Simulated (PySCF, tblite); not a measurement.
# CHN: fragmentation of the cation, part 4 of 4

tblite 0.8.0 and PySCF 2.14.0. Atoms count from 0. Earlier steps stand in the parts before.

## 34. Single point (CHN+ (doublet), C#[N+]): wavefunction

Geometry: PBE0-D3(BJ)/def2-SVP.

What the job is given:

```
{"job": {"kind": "sp", "xc": "MP2", "basis": "aug-cc-pVTZ", "grid": 2}, "charge": 1, "multiplicity": 2}
C     -0.019465    -0.004756    -0.015939
N      1.191433     0.031268    -0.045658
H     -1.126729    -0.037505     0.011173
```

Level: wavefunction single point, frozen core, gas phase.

Output:

```text
final grid: 27576 points
cycle   1  E = -92.4632186364  dE = -5.086e-02  |g| = 1.162e-01  |ddm| = 5.881e-01
cycle   2  E = -92.4665166166  dE = -3.298e-03  |g| = 5.898e-02  |ddm| = 2.484e-01
cycle   3  E = -92.4680254037  dE = -1.509e-03  |g| = 1.379e-02  |ddm| = 8.494e-02
cycle   4  E = -92.4681536130  dE = -1.282e-04  |g| = 5.361e-03  |ddm| = 2.150e-02
cycle   5  E = -92.4682301353  dE = -7.652e-05  |g| = 3.637e-03  |ddm| = 1.748e-02
cycle   6  E = -92.4683024114  dE = -7.228e-05  |g| = 2.633e-03  |ddm| = 2.235e-02
cycle   7  E = -92.4683503495  dE = -4.794e-05  |g| = 2.289e-03  |ddm| = 1.906e-02
cycle   8  E = -92.4683837495  dE = -3.340e-05  |g| = 2.191e-03  |ddm| = 1.402e-02
cycle   9  E = -92.4684490299  dE = -6.528e-05  |g| = 2.028e-03  |ddm| = 2.818e-02
cycle  10  E = -92.4686624738  dE = -2.134e-04  |g| = 1.228e-03  |ddm| = 1.261e-01
cycle  11  E = -92.4686835185  dE = -2.104e-05  |g| = 6.510e-04  |ddm| = 2.447e-02
cycle  12  E = -92.4686946605  dE = -1.114e-05  |g| = 4.369e-04  |ddm| = 5.129e-02
cycle  13  E = -92.4686950326  dE = -3.721e-07  |g| = 2.862e-04  |ddm| = 2.581e-02
cycle  14  E = -92.4686964842  dE = -1.452e-06  |g| = 3.252e-05  |ddm| = 1.132e-02
cycle  15  E = -92.4686964948  dE = -1.064e-08  |g| = 1.236e-05  |ddm| = 7.187e-04
cycle  16  E = -92.4686964962  dE = -1.376e-09  |g| = 3.864e-06  |ddm| = 2.723e-04
converged SCF energy = -92.4686964962
E(HF, exact integrals) = -92.4687297111
E(MP2) = -92.7456152214
```

Run time: 2.7 s. Hardware: 1 thread of Arm Neoverse V2, shared host; peak memory 0.49 GiB.

## 35. Single point (CN+ (triplet)): wavefunction

Geometry: PBE0-D3(BJ)/def2-SVP.

What the job is given:

```
{"job": {"kind": "sp", "xc": "MP2", "basis": "aug-cc-pVTZ", "grid": 2}, "charge": 1, "multiplicity": 3}
C     -0.041584    -0.010943    -0.019353
N      1.183960     0.050191    -0.074590
```

Level: wavefunction single point, frozen core, gas phase.

Output:

```text
final grid: 22200 points
cycle   1  E = -91.6277426116  dE =  4.544e-01  |g| = 4.302e-01  |ddm| = 1.778e+00
cycle   2  E = -91.7472561406  dE = -1.195e-01  |g| = 1.160e-01  |ddm| = 9.629e-01
cycle   3  E = -91.7551269062  dE = -7.871e-03  |g| = 4.214e-02  |ddm| = 2.149e-01
cycle   4  E = -91.7595487863  dE = -4.422e-03  |g| = 2.975e-02  |ddm| = 1.574e-01
cycle   5  E = -91.7631243250  dE = -3.576e-03  |g| = 2.640e-02  |ddm| = 1.309e-01
cycle   6  E = -91.7679820963  dE = -4.858e-03  |g| = 2.080e-02  |ddm| = 2.151e-01
cycle   7  E = -91.7689133817  dE = -9.313e-04  |g| = 2.144e-02  |ddm| = 5.388e-02
cycle   8  E = -91.7705481153  dE = -1.635e-03  |g| = 1.825e-02  |ddm| = 8.619e-02
cycle   9  E = -91.7723754825  dE = -1.827e-03  |g| = 1.648e-02  |ddm| = 1.025e-01
cycle  10  E = -91.7764648136  dE = -4.089e-03  |g| = 1.188e-02  |ddm| = 3.400e-01
cycle  11  E = -91.7766003743  dE = -1.356e-04  |g| = 1.634e-02  |ddm| = 1.681e-01
cycle  12  E = -91.7765441511  dE =  5.622e-05  |g| = 8.029e-03  |ddm| = 1.690e-01
cycle  13  E = -91.7769542738  dE = -4.101e-04  |g| = 3.461e-03  |ddm| = 8.266e-02
cycle  14  E = -91.7770264636  dE = -7.219e-05  |g| = 1.227e-03  |ddm| = 3.624e-02
cycle  15  E = -91.7770312978  dE = -4.834e-06  |g| = 9.316e-04  |ddm| = 1.244e-02
cycle  16  E = -91.7770341314  dE = -2.834e-06  |g| = 1.036e-04  |ddm| = 9.015e-03
cycle  17  E = -91.7770341360  dE = -4.562e-09  |g| = 4.352e-05  |ddm| = 8.990e-04
converged SCF energy = -91.7770341360
E(HF, exact integrals) = -91.7770774647
E(MP2) = -92.0035630755
```

It took 1.5 s on 1 thread of Arm Neoverse V2, shared host.

## 36. Fragmentation of the cation: MP2/aug-cc-pVTZ

This step combines the energies above: geometries from PBE0-D3(BJ)/def2-SVP, zero-point and thermal terms from PBE0-D3(BJ)/def2-SVP.

What the job is given:

```
{"job": {"kind": "ms", "cap": 5, "geom": {"xc": "PBE0", "basis": "def2-SVP", "d3": "d3bj", "grid": 1}, "hess": 1, "level": {"xc": "MP2", "basis": "aug-cc-pVTZ"}}, "charge": 0, "multiplicity": 1}
C     -0.017268    -0.002243    -0.008052
N      1.136236     0.023059    -0.022237
H     -1.096317    -0.025846     0.005178
```

Output (the driver's rows laid out field by field):

```text
fragmentation thresholds of the radical cation, MP2/aug-cc-pVTZ // PBE0-D3(BJ)/def2-SVP

row 1
  mz                      26
  route                   bond cut
  ion                     formula CN, charge 1, multiplicity 3, kept yes, pieces 1, point_group Cinfv, triplet_less_singlet_ev -1.2801
  lost                    formula H, charge 0, multiplicity 2, smiles [H], kept yes, pieces 1
  threshold_ev            20.235
  electronic_ev           20.5679
  enthalpy                1958.12
  flags                   spin_contaminated
```

It took 10 s on 1 thread of Arm Neoverse V2, shared host.

Some single points behind these values are not shown above.

From this job:

```tsv
quantity	value
vertical ionisation	14.07 eV
adiabatic ionisation	13.91 eV
```

Thresholds above the neutral molecule, for the routes that were computed (an m/z can be reached lower by another route):

```tsv
m/z	ion	lost	route	eV
26	CN, multiplicity 3	[H]	bond cut	20.23
```

## 37. Single point (CHN): HF/aug-cc-pVTZ

Geometry: PBE0-D3(BJ)/def2-SVP.

What the job is given:

```
{"job": {"kind": "sp", "xc": "HF", "basis": "aug-cc-pVTZ", "grid": 2}, "charge": 0, "multiplicity": 1}
C     -0.017268    -0.002243    -0.008052
N      1.136236     0.023059    -0.022237
H     -1.096317    -0.025846     0.005178
```

Output:

```text
final grid: 27576 points
cycle   1  E = -92.8521509372  dE =  9.728e-02  |g| = 4.248e-01  |ddm| = 3.257e+00
cycle   2  E = -92.8775479435  dE = -2.540e-02  |g| = 3.877e-01  |ddm| = 9.262e-01
cycle   3  E = -92.9077428484  dE = -3.019e-02  |g| = 4.231e-02  |ddm| = 4.211e-01
cycle   4  E = -92.9085624886  dE = -8.196e-04  |g| = 1.419e-02  |ddm| = 9.644e-02
cycle   5  E = -92.9086516063  dE = -8.912e-05  |g| = 3.775e-03  |ddm| = 3.414e-02
cycle   6  E = -92.9086591636  dE = -7.557e-06  |g| = 1.281e-03  |ddm| = 1.017e-02
cycle   7  E = -92.9086596400  dE = -4.764e-07  |g| = 1.305e-04  |ddm| = 2.743e-03
cycle   8  E = -92.9086596451  dE = -5.127e-09  |g| = 1.201e-05  |ddm| = 2.871e-04
converged SCF energy = -92.9086596451
```

It took 0.2 s on 1 thread of Arm Neoverse V2, shared host.

## 38. Single point (CHN+ (doublet)): HF/aug-cc-pVTZ

Geometry: PBE0-D3(BJ)/def2-SVP, that of another charge or spin state.

What the job is given:

```
{"job": {"kind": "sp", "xc": "HF", "basis": "aug-cc-pVTZ", "grid": 2}, "charge": 1, "multiplicity": 2}
C     -0.017268    -0.002243    -0.008052
N      1.136236     0.023059    -0.022237
H     -1.096317    -0.025846     0.005178
```

Output:

```text
final grid: 27576 points
cycle   1  E = -92.4648153127  dE = -5.264e-02  |g| = 1.124e-01  |ddm| = 6.052e-01
cycle   2  E = -92.4680974928  dE = -3.282e-03  |g| = 4.964e-02  |ddm| = 2.408e-01
cycle   3  E = -92.4691266912  dE = -1.029e-03  |g| = 1.198e-02  |ddm| = 7.288e-02
cycle   4  E = -92.4692150902  dE = -8.840e-05  |g| = 4.284e-03  |ddm| = 1.928e-02
cycle   5  E = -92.4692562663  dE = -4.118e-05  |g| = 2.575e-03  |ddm| = 1.328e-02
cycle   6  E = -92.4692853600  dE = -2.909e-05  |g| = 1.534e-03  |ddm| = 1.452e-02
cycle   7  E = -92.4692985298  dE = -1.317e-05  |g| = 1.101e-03  |ddm| = 1.054e-02
cycle   8  E = -92.4693068503  dE = -8.321e-06  |g| = 8.420e-04  |ddm| = 8.875e-03
cycle   9  E = -92.4693148630  dE = -8.013e-06  |g| = 4.744e-04  |ddm| = 1.232e-02
cycle  10  E = -92.4693177239  dE = -2.861e-06  |g| = 1.606e-04  |ddm| = 1.009e-02
cycle  11  E = -92.4693178860  dE = -1.621e-07  |g| = 4.616e-05  |ddm| = 2.437e-03
cycle  12  E = -92.4693178904  dE = -4.456e-09  |g| = 7.921e-06  |ddm| = 3.814e-04
converged SCF energy = -92.4693178904
```

It took 0.3 s on 1 thread of Arm Neoverse V2, shared host.

## 39. Single point (CHN): HF/aug-cc-pVTZ

Geometry: PBE0-D3(BJ)/def2-SVP, that of another charge or spin state.

What the job is given:

```
{"job": {"kind": "sp", "xc": "HF", "basis": "aug-cc-pVTZ", "grid": 2}, "charge": 0, "multiplicity": 1}
C     -0.019465    -0.004756    -0.015939
N      1.191433     0.031268    -0.045658
H     -1.126729    -0.037505     0.011173
```

Output:

```text
final grid: 27576 points
cycle   1  E = -92.8289290008  dE = -4.760e-02  |g| = 4.432e-01  |ddm| = 3.058e+00
cycle   2  E = -92.8493614431  dE = -2.043e-02  |g| = 4.461e-01  |ddm| = 9.707e-01
cycle   3  E = -92.8907253241  dE = -4.136e-02  |g| = 4.615e-02  |ddm| = 4.721e-01
cycle   4  E = -92.8917151313  dE = -9.898e-04  |g| = 1.787e-02  |ddm| = 1.008e-01
cycle   5  E = -92.8918637684  dE = -1.486e-04  |g| = 4.687e-03  |ddm| = 4.264e-02
cycle   6  E = -92.8918770788  dE = -1.331e-05  |g| = 1.761e-03  |ddm| = 1.341e-02
cycle   7  E = -92.8918780397  dE = -9.610e-07  |g| = 1.863e-04  |ddm| = 3.779e-03
cycle   8  E = -92.8918780501  dE = -1.035e-08  |g| = 1.770e-05  |ddm| = 4.089e-04
cycle   9  E = -92.8918780502  dE = -1.005e-10  |g| = 1.500e-06  |ddm| = 4.112e-05
converged SCF energy = -92.8918780502
```

Wall time 0.21 s (1 thread of Arm Neoverse V2, shared host).

## 40. Single point (CHN+ (doublet), C#[N+]): HF/aug-cc-pVTZ

Geometry: PBE0-D3(BJ)/def2-SVP.

What the job is given:

```
{"job": {"kind": "sp", "xc": "HF", "basis": "aug-cc-pVTZ", "grid": 2}, "charge": 1, "multiplicity": 2}
C     -0.019465    -0.004756    -0.015939
N      1.191433     0.031268    -0.045658
H     -1.126729    -0.037505     0.011173
```

Output:

```text
final grid: 27576 points
cycle   1  E = -92.4632186364  dE = -5.086e-02  |g| = 1.162e-01  |ddm| = 5.881e-01
cycle   2  E = -92.4665166166  dE = -3.298e-03  |g| = 5.898e-02  |ddm| = 2.484e-01
cycle   3  E = -92.4680254037  dE = -1.509e-03  |g| = 1.379e-02  |ddm| = 8.494e-02
cycle   4  E = -92.4681536130  dE = -1.282e-04  |g| = 5.361e-03  |ddm| = 2.150e-02
cycle   5  E = -92.4682301353  dE = -7.652e-05  |g| = 3.637e-03  |ddm| = 1.748e-02
cycle   6  E = -92.4683024114  dE = -7.228e-05  |g| = 2.633e-03  |ddm| = 2.235e-02
cycle   7  E = -92.4683503495  dE = -4.794e-05  |g| = 2.289e-03  |ddm| = 1.906e-02
cycle   8  E = -92.4683837495  dE = -3.340e-05  |g| = 2.191e-03  |ddm| = 1.402e-02
cycle   9  E = -92.4684490299  dE = -6.528e-05  |g| = 2.028e-03  |ddm| = 2.818e-02
cycle  10  E = -92.4686624738  dE = -2.134e-04  |g| = 1.228e-03  |ddm| = 1.261e-01
cycle  11  E = -92.4686835185  dE = -2.104e-05  |g| = 6.510e-04  |ddm| = 2.447e-02
cycle  12  E = -92.4686946605  dE = -1.114e-05  |g| = 4.369e-04  |ddm| = 5.129e-02
cycle  13  E = -92.4686950326  dE = -3.721e-07  |g| = 2.862e-04  |ddm| = 2.581e-02
cycle  14  E = -92.4686964842  dE = -1.452e-06  |g| = 3.252e-05  |ddm| = 1.132e-02
cycle  15  E = -92.4686964948  dE = -1.064e-08  |g| = 1.236e-05  |ddm| = 7.187e-04
cycle  16  E = -92.4686964962  dE = -1.376e-09  |g| = 3.864e-06  |ddm| = 2.723e-04
converged SCF energy = -92.4686964962
```

Wall time 0.38 s (1 thread of Arm Neoverse V2, shared host).

## 41. Single point (CN+ (triplet)): HF/aug-cc-pVTZ

Geometry: PBE0-D3(BJ)/def2-SVP.

What the job is given:

```
{"job": {"kind": "sp", "xc": "HF", "basis": "aug-cc-pVTZ", "grid": 2}, "charge": 1, "multiplicity": 3}
C     -0.041584    -0.010943    -0.019353
N      1.183960     0.050191    -0.074590
```

Output:

```text
final grid: 22200 points
cycle   1  E = -91.6277426116  dE =  4.544e-01  |g| = 4.302e-01  |ddm| = 1.778e+00
cycle   2  E = -91.7472561406  dE = -1.195e-01  |g| = 1.160e-01  |ddm| = 9.629e-01
cycle   3  E = -91.7551269062  dE = -7.871e-03  |g| = 4.214e-02  |ddm| = 2.149e-01
cycle   4  E = -91.7595487863  dE = -4.422e-03  |g| = 2.975e-02  |ddm| = 1.574e-01
cycle   5  E = -91.7631243250  dE = -3.576e-03  |g| = 2.640e-02  |ddm| = 1.309e-01
cycle   6  E = -91.7679820963  dE = -4.858e-03  |g| = 2.080e-02  |ddm| = 2.151e-01
cycle   7  E = -91.7689133817  dE = -9.313e-04  |g| = 2.144e-02  |ddm| = 5.388e-02
cycle   8  E = -91.7705481153  dE = -1.635e-03  |g| = 1.825e-02  |ddm| = 8.619e-02
cycle   9  E = -91.7723754825  dE = -1.827e-03  |g| = 1.648e-02  |ddm| = 1.025e-01
cycle  10  E = -91.7764648136  dE = -4.089e-03  |g| = 1.188e-02  |ddm| = 3.400e-01
cycle  11  E = -91.7766003743  dE = -1.356e-04  |g| = 1.634e-02  |ddm| = 1.681e-01
cycle  12  E = -91.7765441511  dE =  5.622e-05  |g| = 8.029e-03  |ddm| = 1.690e-01
cycle  13  E = -91.7769542738  dE = -4.101e-04  |g| = 3.461e-03  |ddm| = 8.266e-02
cycle  14  E = -91.7770264636  dE = -7.219e-05  |g| = 1.227e-03  |ddm| = 3.624e-02
cycle  15  E = -91.7770312978  dE = -4.834e-06  |g| = 9.316e-04  |ddm| = 1.244e-02
cycle  16  E = -91.7770341314  dE = -2.834e-06  |g| = 1.036e-04  |ddm| = 9.015e-03
cycle  17  E = -91.7770341360  dE = -4.562e-09  |g| = 4.352e-05  |ddm| = 8.990e-04
converged SCF energy = -91.7770341360
```

Run time: 0.33 s. Hardware: 1 thread of Arm Neoverse V2, shared host.

## 42. Fragmentation of the cation: HF/aug-cc-pVTZ

This step combines the energies above: geometries from PBE0-D3(BJ)/def2-SVP, zero-point and thermal terms from PBE0-D3(BJ)/def2-SVP.

What the job is given:

```
{"job": {"kind": "ms", "cap": 5, "geom": {"xc": "PBE0", "basis": "def2-SVP", "d3": "d3bj", "grid": 1}, "hess": 1, "level": {"xc": "HF", "basis": "aug-cc-pVTZ"}}, "charge": 0, "multiplicity": 1}
C     -0.017268    -0.002243    -0.008052
N      1.136236     0.023059    -0.022237
H     -1.096317    -0.025846     0.005178
```

Output (the driver's rows laid out field by field):

```text
fragmentation thresholds of the radical cation, HF/aug-cc-pVTZ // PBE0-D3(BJ)/def2-SVP

row 1
  mz                      26
  route                   bond cut
  ion                     formula CN, charge 1, multiplicity 3, kept yes, pieces 1, point_group Cinfv, triplet_less_singlet_ev -1.2801
  lost                    formula H, charge 0, multiplicity 2, smiles [H], kept yes, pieces 1
  threshold_ev            16.8595
  electronic_ev           17.1923
  enthalpy                1632.43
  flags                   spin_contaminated
```

It took 1.6 s on 1 thread of Arm Neoverse V2, shared host.

Some single points behind these values are not shown above.

Key values:

```tsv
quantity	value
vertical ionisation	11.96 eV
adiabatic ionisation	11.91 eV
```

Thresholds above the neutral molecule, for the routes that were computed (an m/z can be reached lower by another route):

```tsv
m/z	ion	lost	route	eV
26	CN, multiplicity 3	[H]	bond cut	16.86
```

## 43. Summary of results

The summary covers parts 1 to 4.

| quantity | value |
| --- | --- |
| strongest single infrared mode (GFN2-xTB) | 2296 cm⁻¹, 26 km/mol |
| zero-point energy (GFN2-xTB) | 10.2 kcal/mol |
| point group | Cinfv |
| rotational constants (main isotopes) | 44.29, 44.29 GHz |
| vertical ionisation (step 24, PBE0-D3(BJ)/def2-TZVP) | 13.58 eV |
| adiabatic ionisation (step 24, PBE0-D3(BJ)/def2-TZVP) | 13.37 eV |
| lowest fragment | m/z 26 at 19.33 eV |
| vertical ionisation (step 30, CCSD(T)/aug-cc-pVTZ) | 13.75 eV |
| adiabatic ionisation (step 30, CCSD(T)/aug-cc-pVTZ) | 13.47 eV |
| lowest fragment | m/z 26 at 19.32 eV |
| vertical ionisation (step 36, MP2/aug-cc-pVTZ) | 14.07 eV |
| adiabatic ionisation (step 36, MP2/aug-cc-pVTZ) | 13.91 eV |
| lowest fragment | m/z 26 at 20.23 eV |
| vertical ionisation (step 42, HF/aug-cc-pVTZ) | 11.96 eV |
| adiabatic ionisation (step 42, HF/aug-cc-pVTZ) | 11.91 eV |
| lowest fragment | m/z 26 at 16.86 eV |

**Reading.** No mode is imaginary among the 4: a minimum at this level. The strongest single mode, at 2296 cm⁻¹, moves mainly N1 and C0. Unscaled tight-binding wavenumbers are off by several per cent, some by more. Its intensities can rank the bands wrongly. The optimisation took 2 steps and gained 0.026 eV; among the close pairs (by a distance rule), C0–H2 changed most, from 1.058 to 1.079 Å (PBE0/def2-SVP). At PBE0-D3(BJ)/def2-TZVP the lowest of the channels listed gives m/z 26; these are thermochemical thresholds for the fragments as drawn, without barriers or kinetic shifts, and lower isomers or channels can be missing. In steps 29, 35, 41 the state is spin-contaminated. At CCSD(T)/aug-cc-pVTZ the lowest of the channels listed gives m/z 26; these are thermochemical thresholds for the fragments as drawn, without barriers or kinetic shifts, and lower isomers or channels can be missing. At MP2/aug-cc-pVTZ the lowest of the channels listed gives m/z 26; these are thermochemical thresholds for the fragments as drawn, without barriers or kinetic shifts, and lower isomers or channels can be missing. At HF/aug-cc-pVTZ the lowest of the channels listed gives m/z 26; these are thermochemical thresholds for the fragments as drawn, without barriers or kinetic shifts, and lower isomers or channels can be missing. Hartree-Fock lacks correlation, so its bond and fragment energies are far off.

Measured vertical value: 13.6 eV (a printed reference work, monograph); the calculated vertical value at PBE0-D3(BJ)/def2-TZVP, 13.58 eV, differs by -0.02 eV. 2 values of this kind are on record (13.6 to 13.61 eV); this one was taken as the lowest.

Measured adiabatic value: 13.6 eV (NIST CCCBDB values in ase.data.cccbdb_ip); the calculated adiabatic value at PBE0-D3(BJ)/def2-TZVP, 13.37 eV, differs by -0.23 eV.
